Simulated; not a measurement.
# Zr, Zr36N defect cell: relaxing cell and atoms, single point and relaxing the atoms, part 4 of 4

Aim: for Zr, Zr36N defect cell, 6 runs in a chain (relaxing cell and atoms, single point and relaxing the atoms).

DFT LDA, scalar-relativistic, plane waves, PAW. Earlier steps stand in the parts before.

## 7. Relaxing the atoms

It takes the final geometry of step 3: N added.

input.yaml reads:

```yaml
crystal:
  lattice:
    - [9.4446351413, 0.0, 0.0]
    - [-4.7223175707, 8.1792939619, 0.0]
    - [0.0, 0.0, 10.1577927064]
  atoms:
    - { symbol: Zr, position: [0.1111111111, 0.2222222222, 0.125] }
    - { symbol: Zr, position: [0.1111111111, 0.2222222222, 0.625] }
    - { symbol: Zr, position: [0.1111111111, 0.5555555556, 0.125] }
    - { symbol: Zr, position: [0.1111111111, 0.5555555556, 0.625] }
    - { symbol: Zr, position: [0.1111111111, 0.8888888889, 0.125] }
    - { symbol: Zr, position: [0.1111111111, 0.8888888889, 0.625] }
    - { symbol: Zr, position: [0.4444444444, 0.2222222222, 0.125] }
    - { symbol: Zr, position: [0.4444444444, 0.2222222222, 0.625] }
    - { symbol: Zr, position: [0.4444444444, 0.5555555556, 0.125] }
    - { symbol: Zr, position: [0.4444444444, 0.5555555556, 0.625] }
    - { symbol: Zr, position: [0.4444444444, 0.8888888889, 0.125] }
    - { symbol: Zr, position: [0.4444444444, 0.8888888889, 0.625] }
    - { symbol: Zr, position: [0.7777777778, 0.2222222222, 0.125] }
    - { symbol: Zr, position: [0.7777777778, 0.2222222222, 0.625] }
    - { symbol: Zr, position: [0.7777777778, 0.5555555556, 0.125] }
    - { symbol: Zr, position: [0.7777777778, 0.5555555556, 0.625] }
    - { symbol: Zr, position: [0.7777777778, 0.8888888889, 0.125] }
    - { symbol: Zr, position: [0.7777777778, 0.8888888889, 0.625] }
    - { symbol: Zr, position: [0.2222222222, 0.1111111111, 0.375] }
    - { symbol: Zr, position: [0.2222222222, 0.1111111111, 0.875] }
    - { symbol: Zr, position: [0.2222222222, 0.4444444444, 0.375] }
    - { symbol: Zr, position: [0.2222222222, 0.4444444444, 0.875] }
    - { symbol: Zr, position: [0.2222222222, 0.7777777778, 0.375] }
    - { symbol: Zr, position: [0.2222222222, 0.7777777778, 0.875] }
    - { symbol: Zr, position: [0.5555555556, 0.1111111111, 0.375] }
    - { symbol: Zr, position: [0.5555555556, 0.1111111111, 0.875] }
    - { symbol: Zr, position: [0.5555555556, 0.4444444444, 0.375] }
    - { symbol: Zr, position: [0.5555555556, 0.4444444444, 0.875] }
    - { symbol: Zr, position: [0.5555555556, 0.7777777778, 0.375] }
    - { symbol: Zr, position: [0.5555555556, 0.7777777778, 0.875] }
    - { symbol: Zr, position: [0.8888888889, 0.1111111111, 0.375] }
    - { symbol: Zr, position: [0.8888888889, 0.1111111111, 0.875] }
    - { symbol: Zr, position: [0.8888888889, 0.4444444444, 0.375] }
    - { symbol: Zr, position: [0.8888888889, 0.4444444444, 0.875] }
    - { symbol: Zr, position: [0.8888888889, 0.7777777778, 0.375] }
    - { symbol: Zr, position: [0.8888888889, 0.7777777778, 0.875] }
    - { symbol: "N", position: [0.1111111111, 0.2222222222, 0.3125] }
scf:
  occupations: { method: methfessel_paxton, width: 0.1 }
output:
  forces: true
  stress: false
  eigenvalues: true
hamiltonian:
  xc: lda
kpoints:
  mp_grid: { grid: [4, 4, 4] }
relax:
  f_tol: 0.02
  adjacent_minimum: "off"
  escape_saddle: false
```

Started as:

```
$ dft run input.yaml --threads 8 --pin off --max-ram 24576MiB --backend cpu --events-out ev --progress --plain --runs-dir out
```

The log of the run:

```text
Warning: RAYON_NUM_THREADS=8 ignored (pool sized by the plan → 8); use --threads N
Engine: dft, x86_64-unknown-linux-gnu
Pseudopotentials: kind: paw
Pseudopotential: Zr, paw, valence charge 12, recommended cutoff 420 eV (normal), Zr.paw
Pseudopotential: N, paw, valence charge 5, recommended cutoff 420 eV (normal), N.paw
Functional definition: SPW92
  exchange = slater_x
  correlation = pw_c
Crystal: 37 atoms, lattice volume = 784.694 Å³
Basis set: ecut = 420 eV, 15309 PW (Γ)
Bands: 263, of which v1, the nominal top of the filled ones, is band 219 counted from 1 (218 counted from 0)
Symmetry: 6 space group operations
Space group: P3m1 (ITA 156), of the structure as read, at distance tolerance 9.2e-5 Å
k-points: 13 of 64 (time reversal used)
Non-local potential: Zr, projectors of the file, l = 0: 3, l = 1: 2, l = 2: 2, l = 3: 2
Non-local potential: N, projectors of the file, l = 0: 2, l = 1: 2, l = 2: 1
PAW form: soft (Blöchl's): semilocal exchange-correlation on the pseudo side does not see the compensation charge
PAW frozen core: Zr, regenerated for the run's functional, and the local potential with it (the file was generated under x = pbe(κ = 0.804, μ = 0.2195149727645171), c = pbe(β = 0.06672455060314922))
PAW frozen core: N, regenerated for the run's functional, and the local potential with it (the file was generated under x = pbe(κ = 0.804, μ = 0.2195149727645171), c = pbe(β = 0.06672455060314922))
PAW one-centre angular grid: Zr, 590 points (default); XC on 64 Gauss nodes
PAW one-centre angular grid: N, 110 points (default); XC on 64 Gauss nodes
Initial density: superposition of atomic densities (neutral atoms: chi_scale 0, normalization atom), corrected by the library's trained network
Initial wavefunctions: pseudopotential atomic-orbital guess
Functional: x = slater, c = lda
SCF iter   1: F=—  HF=-147163.937572 eV  |F-HF|=—  |Δ(HF+E_count)|=         —  Δρ=6.95e-3  dr2=8.40e-1  ethr=1.77e-3  ⟨swp⟩=5.6  Hψ=13001  notcnv=0
preconditioner: auto → Kerker (q_TF=auto, 2.475 Å⁻¹)  [metal: Δε(μ)=0.023 eV  Ē_g=2.922 eV  σ=0.100 eV  W_gap=0.19  n_scr=212 (ndim 8)  ℏωp=16.2 eV  f_vac=0.000  D(μ)=35.13/eV (n_scr^D=326)]
SCF iter   2: F=—  HF=-147163.889275 eV  |F-HF|=—  |Δ(HF+E_count)|=   4.83e-2  S|Δr|=    0.00e0  Δρ=3.45e-3  dr2=5.02e-2  ethr=1.92e-4  ⟨swp⟩=1.2  Hψ=3944  notcnv=0  defer=4
SCF iter   3: F=—  HF=-147163.885829 eV  |F-HF|=—  |Δ(HF+E_count)|=   3.45e-3  S|Δr|=    0.00e0  Δρ=1.20e-3  dr2=9.43e-3  ethr=1.15e-5  ⟨swp⟩=2.9  Hψ=5318  notcnv=0  defer=4
SCF iter   4: F=—  HF=-147163.886961 eV  |F-HF|=—  |Δ(HF+E_count)|=   1.13e-3  S|Δr|=    0.00e0  Δρ=2.22e-4  dr2=4.64e-4  ethr=2.16e-6  ⟨swp⟩=2.1  Hψ=4698  notcnv=0  defer=4
SCF iter   5: F=—  HF=-147163.886897 eV  |F-HF|=—  |Δ(HF+E_count)|=   6.40e-5  S|Δr|=    0.00e0  Δρ=8.44e-5  dr2=8.72e-5  ethr=1.06e-7  ⟨swp⟩=2.3  Hψ=5794  notcnv=0  defer=4
SCF iter   6: F=-147163.886878 eV  HF=-147163.886882 eV  |F-HF|=4.51e-6  |Δ(HF+E_count)|=   1.45e-5  S|Δr|=    0.00e0  Δρ=1.71e-5  dr2=5.84e-6  ethr=2.29e-9  ⟨swp⟩=9.6  Hψ=13810  notcnv=0
SCF 1 converged in 6 iterations: F = -147163.886878 eV  dr2 = 5.84e-6
relax step   1: F+E_penalty+E_count = -147163.88687775 eV  Δ(F+E_penalty+E_count) = +0.000e0 eV  max|allowed force component| = 3.108e0 eV/Å  Δτ_max = 0.0000 Å  (6 SCF iters, dr2 threshold 1.00e-5 eV, accepted)
[... from here on, the SCF cycles and remarks between the steps are left out ...]
relax step   2: F+E_penalty+E_count = -147164.69487304 eV  Δ(F+E_penalty+E_count) = -8.080e-1 eV  max|allowed force component| = 1.274e0 eV/Å  Δτ_max = 0.1950 Å  (7 SCF iters, dr2 threshold 1.00e-4 eV, accepted)
relax step   3: F+E_penalty+E_count = -147164.82775676 eV  Δ(F+E_penalty+E_count) = -1.329e-1 eV  max|allowed force component| = 9.155e-1 eV/Å  Δτ_max = 0.1280 Å  (6 SCF iters, dr2 threshold 1.00e-4 eV, accepted)
relax step   4: F+E_penalty+E_count = -147164.91052069 eV  Δ(F+E_penalty+E_count) = -8.276e-2 eV  max|allowed force component| = 5.575e-1 eV/Å  Δτ_max = 0.1088 Å  (5 SCF iters, dr2 threshold 1.00e-4 eV, accepted)
relax step   5: F+E_penalty+E_count = -147165.01967839 eV  Δ(F+E_penalty+E_count) = -1.092e-1 eV  max|allowed force component| = 3.241e-1 eV/Å  Δτ_max = 0.1949 Å  (6 SCF iters, dr2 threshold 1.00e-4 eV, accepted)
relax step   6: F+E_penalty+E_count = -147165.00464565 eV  Δ(F+E_penalty+E_count) = +1.503e-2 eV  max|allowed force component| = 7.689e-1 eV/Å  Δτ_max = 0.1950 Å  (6 SCF iters, dr2 threshold 3.55e-5 eV, rejected (line search))
relax step   7: F+E_penalty+E_count = -147165.06341198 eV  Δ(F+E_penalty+E_count) = -4.373e-2 eV  max|allowed force component| = 1.023e-1 eV/Å  Δτ_max = 0.0975 Å  (8 SCF iters, accepted)
relax step   8: F+E_penalty+E_count = -147165.06755671 eV  Δ(F+E_penalty+E_count) = -4.145e-3 eV  max|allowed force component| = 1.981e-2 eV/Å  Δτ_max = 0.0285 Å  (6 SCF iters, dr2 threshold 1.04e-6 eV, accepted)
relax step   9: F+E_penalty+E_count = -147165.06755678 eV  Δ(F+E_penalty+E_count) = -6.831e-8 eV  max|allowed force component| = 1.957e-2 eV/Å  Δτ_max = 0.0000 Å  (2 SCF iters, accepted)
SCF converged after 2 iterations
Stability not checked: this state was not tested for a lower state beside it, because cold or Methfessel-Paxton smearing, or corrected tetrahedra, fill the levels in a way that the test cannot read (fill_not_monotonic; see scf.lower_state_search)
Free energy (F): -147165.067557 eV
Harris-Foulkes:  -147165.067557 eV  (|F-HF|=1.18e-8)
Internal energy: -147165.084787 eV  (E = F + TS)
E sigma→0 (E₀):  -147165.071864 eV
Entropy (-TS):   0.017230 eV (0.466 meV/atom)
Fermi energy:    14.890720 eV
--- Per-component energies (eV) ---
  E_band       = -3005.764992
  E_kinetic    = 12197.511456
  E_local      = -21833.264654  (includes V_loc(G=0)·N_el)
  E_nonlocal   = 3110.757370
  E_hartree    = 6762.853478
  E_xc         = -5853.895473
  E_vxc        = -6960.841794  (∫ρ·V_xc dr)
  E_paw        = -102700.342711  (= ΣΔE_a)
  E_vpaw       = -3045.634759  (= ΣTr[D̂ρ^β])
  E_aug_tail   = 0.000924  (compensation charges beyond the density's cutoff)
  E_ewald      = -38862.119654
  E_core_change = 13.414477  (= ΣΔE_core)
  E_smearing   = 0.017230  (= −TS)
  E_closure    = 0.000000  (closes the sum)
  Σ components = -147165.067557   (vs F -147165.067557, Δ=0.00e0)
--- Forces (eV/Å), atoms counted from 1 ---
  atom   1  Zr    -0.00000000     0.00000000    -0.01281083
  atom   2  Zr     0.00000000    -0.00000000     0.00611135
  atom   3  Zr    -0.00063263    -0.00017834    -0.00017576
  atom   4  Zr    -0.00056159     0.00036902     0.00002406
  atom   5  Zr    -0.00047076    -0.00045871    -0.00017576
  atom   6  Zr     0.00003879    -0.00067086     0.00002406
  atom   7  Zr     0.00016187     0.00063705    -0.00017576
  atom   8  Zr     0.00060038     0.00030184     0.00002406
  atom   9  Zr     0.00063263    -0.00017834    -0.00017576
  atom  10  Zr     0.00056159     0.00036902     0.00002406
  atom  11  Zr     0.00000000    -0.00000000    -0.00484625
  atom  12  Zr    -0.00000000     0.00000000     0.00029640
  atom  13  Zr    -0.00016187     0.00063705    -0.00017576
  atom  14  Zr    -0.00060038     0.00030184     0.00002406
  atom  15  Zr     0.00000000    -0.00000000    -0.00025290
  atom  16  Zr    -0.00000000     0.00000000    -0.00118769
  atom  17  Zr     0.00047076    -0.00045871    -0.00017576
  atom  18  Zr    -0.00003879    -0.00067086     0.00002406
  atom  19  Zr     0.01694464    -0.00978299    -0.00008575
  atom  20  Zr    -0.00246490     0.00142311     0.00089536
  atom  21  Zr    -0.00000000     0.01956599    -0.00008575
  atom  22  Zr     0.00000000    -0.00284622     0.00089536
  atom  23  Zr    -0.00334433    -0.00193085    -0.00131129
  atom  24  Zr    -0.00199599    -0.00115238    -0.00009365
  atom  25  Zr    -0.00000000     0.00386170    -0.00131129
  atom  26  Zr    -0.00000000     0.00230477    -0.00009365
  atom  27  Zr    -0.00030942    -0.00017864     0.00220415
  atom  28  Zr    -0.00037550    -0.00021680     0.00222901
  atom  29  Zr     0.00334433    -0.00193085    -0.00131129
  atom  30  Zr     0.00199599    -0.00115238    -0.00009365
  atom  31  Zr    -0.01694464    -0.00978299    -0.00008575
  atom  32  Zr     0.00246490     0.00142311     0.00089536
  atom  33  Zr     0.00030942    -0.00017864     0.00220415
  atom  34  Zr     0.00037550    -0.00021680     0.00222901
  atom  35  Zr    -0.00000000     0.00035729     0.00220415
  atom  36  Zr    -0.00000000     0.00043359     0.00222901
  atom  37  N      0.00000000     0.00000000     0.00213951
  max |Σ_I F_I| component: 5.29e-5 eV/Å
--- Band table (eV; the first three rows and the last of 13) ---
  k-point 0: bands = ["-33.6612", "-33.6233", "-33.5970", "-33.5471", "-33.5346", "-33.5200", "-33.5200", "-33.5200", "-33.4950", "-33.4950", "-33.4846", "-33.4709", "-33.4709", "-33.4655", "-33.4552", "-33.4552", "-33.4537", "-33.4537", "-33.4525", "-33.4365", "-33.4354", "-33.4250", "-33.4150", "-33.4150", "-33.4095", "-33.4093", "-33.4024", "-33.4024", "-33.3790", "-33.3750", "-33.3750", "-33.3526", "-33.3526", "-33.3094", "-33.3094", "-33.3009", "-12.3320", "-12.3111", "-12.1179", "-12.1137", "-12.1137", "-12.0867", "-12.0723", "-12.0669", "-12.0669", "-12.0664", "-12.0608", "-12.0608", "-12.0602", "-12.0594", "-12.0594", "-12.0362", "-12.0362", "-12.0113", "-12.0113", "-11.9948", "-11.9807", "-11.9807", "-11.9724", "-11.9724", "-11.9676", "-11.9665", "-11.9665", "-11.9449", "-11.9449", "-11.9447", "-11.9324", "-11.8477", "-11.8477", "-11.8305", "-11.8112", "-11.8087", "-11.8087", "-11.7961", "-11.7961", "-11.7763", "-11.7763", "-11.7728", "-11.7625", "-11.7567", "-11.7567", "-11.7140", "-11.7115", "-11.6534", "-11.6150", "-11.6150", "-11.5893", "-11.5491", "-11.5491", "-11.5206", "-11.5025", "-11.5025", "-11.4751", "-11.4751", "-11.4647", "-11.4345", "-11.4322", "-11.4204", "-11.4204", "-11.4083", "-11.4083", "-11.4072", "-11.3986", "-11.3986", "-11.3925", "-11.3925", "-11.3870", "-11.3520", "-11.3520", "-11.3390", "-11.3382", "-11.3382", "-11.3330", "-11.3237", "-11.3207", "-11.3207", "-11.3159", "-11.3007", "-11.2962", "-11.2896", "-11.2896", "-11.2845", "-11.2845", "-11.2620", "-11.2511", "-11.2511", "-11.2497", "-11.2497", "-11.2493", "-11.2150", "-11.2150", "-11.1965", "-11.1965", "-11.1960", "-11.1864", "-11.1864", "-11.1767", "-11.1767", "-11.1235", "-11.1220", "-11.1220", "-11.0947", "-11.0624", "-11.0624", "0.8315", "9.2693", "9.6051", "9.9285", "9.9285", "10.9833", "11.0398", "11.6077", "11.6077", "11.6170", "11.6768", "11.6768", "11.7096", "11.8377", "12.0192", "12.0192", "12.0287", "12.0378", "12.0378", "12.0526", "12.0574", "12.0574", "12.2028", "12.4108", "12.4108", "12.4481", "12.5762", "12.5762", "12.5994", "12.5994", "12.6649", "12.9269", "12.9269", "13.0300", "13.1587", "13.1721", "13.1721", "13.1857", "13.2318", "13.2432", "13.2432", "13.3343", "13.3343", "13.5070", "13.5070", "13.5850", "13.5850", "13.5865", "13.6546", "13.7373", "13.7443", "13.7443", "13.8090", "13.8090", "13.9136", "13.9136", "13.9178", "13.9195", "13.9195", "13.9308", "13.9308", "13.9947", "14.0568", "14.0568", "14.4053", "14.4739", "14.5237", "14.5237", "14.5912", "14.6202", "14.6202", "14.7637", "14.9466", "14.9639", "14.9639", "14.9851", "15.0416", "15.0416", "15.1248", "15.1349", "15.4994", "15.5362", "15.5362", "15.5558", "15.5881", "15.5881", "15.6924", "15.6924", "15.7391", "15.7502", "15.7502", "15.7597", "15.7747", "15.7747", "15.7831", "15.7911", "15.7911", "15.8034", "15.8266", "15.8266", "15.8368", "15.8540", "15.8631", "15.8631", "15.8771", "15.8771", "15.8804", "15.9537", "15.9537", "16.0263", "16.0263", "16.0320", "16.0320", "16.0885", "16.0900", "16.2821", "16.3128", "16.3128", "16.6999"]
[... 3 lines left out ...]
--- Relaxed structure (9 steps of the walk, 8 accepted, 0 SCFs on fresh bases) ---
  F+E_penalty+E_count = -147165.06755678 eV   max|allowed force component| = 1.957e-2 eV/Å
  atoms:
    - { symbol: Zr, position: [0.11111111111111115, 0.22222222222222227, 0.14117189057759916] }
    - { symbol: Zr, position: [0.11111111111111115, 0.22222222222222227, 0.6056068894180225] }
    - { symbol: Zr, position: [0.11126717130349253, 0.5551982460640619, 0.11817447521752891] }
    - { symbol: Zr, position: [0.11126520307227097, 0.5551912544831732, 0.6284492123145269] }
    - { symbol: Zr, position: [0.11126717130349251, 0.8894022585727642, 0.11817447521752891] }
    - { symbol: Zr, position: [0.11126520307227095, 0.8894072819224312, 0.6284492123145269] }
    - { symbol: Zr, position: [0.44393107476056937, 0.22206616202984075, 0.11817447521752888] }
    - { symbol: Zr, position: [0.44392605141090213, 0.2220681302610623, 0.6284492123145269] }
    - { symbol: Zr, position: [0.44393107476056937, 0.5551982460640619, 0.11817447521752891] }
    - { symbol: Zr, position: [0.44392605141090213, 0.5551912544831732, 0.6284492123145269] }
    - { symbol: Zr, position: [0.4444444444444446, 0.8888888888888891, 0.13042163178404542] }
    - { symbol: Zr, position: [0.4444444444444446, 0.8888888888888891, 0.6164561389459633] }
    - { symbol: Zr, position: [0.7781350872692714, 0.22206616202984078, 0.11817447521752891] }
    - { symbol: Zr, position: [0.7781420788501601, 0.22206813026106237, 0.6284492123145269] }
    - { symbol: Zr, position: [0.7777777777777779, 0.5555555555555556, 0.1274239965113885] }
    - { symbol: Zr, position: [0.7777777777777779, 0.5555555555555556, 0.6189910416116614] }
    - { symbol: Zr, position: [0.7781350872692714, 0.8894022585727641, 0.11817447521752891] }
    - { symbol: Zr, position: [0.7781420788501602, 0.8894072819224312, 0.6284492123145269] }
    - { symbol: Zr, position: [0.23525439088516234, 0.09807894244817102, 0.37333281748809505] }
    - { symbol: Zr, position: [0.21742741920624437, 0.11590591412708899, 0.8733093906644961] }
    - { symbol: Zr, position: [0.23525439088516234, 0.4705087817703246, 0.37333281748809505] }
    - { symbol: Zr, position: [0.21742741920624437, 0.43485483841248873, 0.8733093906644961] }
    - { symbol: Zr, position: [0.20983581632763193, 0.7715845748304827, 0.37338058536998525] }
    - { symbol: Zr, position: [0.2296914307768002, 0.7815123820550668, 0.8733688254733702] }
    - { symbol: Zr, position: [0.5617487585028509, 0.1234975170057015, 0.37338058536998525] }
    - { symbol: Zr, position: [0.5518209512782667, 0.10364190255653312, 0.8733688254733702] }
    - { symbol: Zr, position: [0.5491491647443174, 0.44124124903882533, 0.3732133414687285] }
    - { symbol: Zr, position: [0.5619735473791193, 0.44765344035622634, 0.8732160871271651] }
    - { symbol: Zr, position: [0.5617487585028509, 0.7715845748304826, 0.37338058536998525] }
    - { symbol: Zr, position: [0.5518209512782667, 0.7815123820550669, 0.8733688254733702] }
    - { symbol: Zr, position: [0.862824551563009, 0.09807894244817103, 0.37333281748809505] }
    - { symbol: Zr, position: [0.8984784949208448, 0.115905914127089, 0.8733093906644961] }
    - { symbol: Zr, position: [0.8920920842945081, 0.44124124903882533, 0.3732133414687285] }
    - { symbol: Zr, position: [0.885679892977107, 0.4476534403562264, 0.8732160871271651] }
    - { symbol: Zr, position: [0.8920920842945081, 0.7841841685890161, 0.3732133414687285] }
    - { symbol: Zr, position: [0.8856798929771073, 0.7713597859542142, 0.8732160871271651] }
    - { symbol: N, position: [0.11111111111111115, 0.22222222222222227, 0.3732231431834687] }
```

It took 4.2 min on 8 threads of Intel Xeon 6975P-C (Granite Rapids), shared host; peak memory 7.5 GiB.

The steps of the relaxation:

```csv
step,E - E(step 1) (eV/cell),largest force component (eV/Å)
1,0.0000,3.1082
2,-0.8080,1.2740
3,-0.9409,0.9155
4,-1.0236,0.5575
5,-1.1328,0.3241
6,-1.1178,0.7689
7,-1.1765,0.1023
8,-1.1807,0.0198
9,-1.1807,0.0196
```

Step 1 is the start. Step 6 was tried and not accepted.

## 8. Results

The summary covers parts 1 to 4.

```
step             system  set    k mesh  energy above the lowest (eV)  gap on the mesh (eV)     time
   2                 Zr    A  16×16×10                           n/a                  0.00    5.3 s
   3                 Zr    B     4×4×4                           n/a                  0.00     17 s
   4  Zr36N defect cell    C     4×4×4                         0.000                  0.00     58 s
   5  Zr36N defect cell    C     4×4×4                         3.889                  0.00  1.9 min
   6  Zr36N defect cell    C     4×4×4                         1.434                  0.00    7 min
   7  Zr36N defect cell    C     4×4×4                         1.545                  0.00  4.2 min
```

Energies compare only among runs of one formula, size, charge, level and basis; each such set counts from its lowest member. The letters name the sets, whose settings differ as the inputs show.

| quantity | value |
| --- | --- |
| relaxed cell, step 2 | a = 3.148 Å, b = 3.148 Å, c = 5.079 Å, α = 90.00°, β = 90.00°, γ = 120.00° |

A measured lattice constant a of Zr is 3.232 Å (298.15 K; a printed reference work, data compilation); the calculated 3.148 Å misses it by -2.6 %. Against the measured lattice constant c of Zr, 5.147 Å (298.15 K; a printed reference work, data compilation), the calculated 5.079 Å is off by -1.3 %. That is the cell relaxed with LDA, without thermal expansion or zero-point motion. The final runs have no spin polarisation, so no magnetic state was tried and one may lie lower.
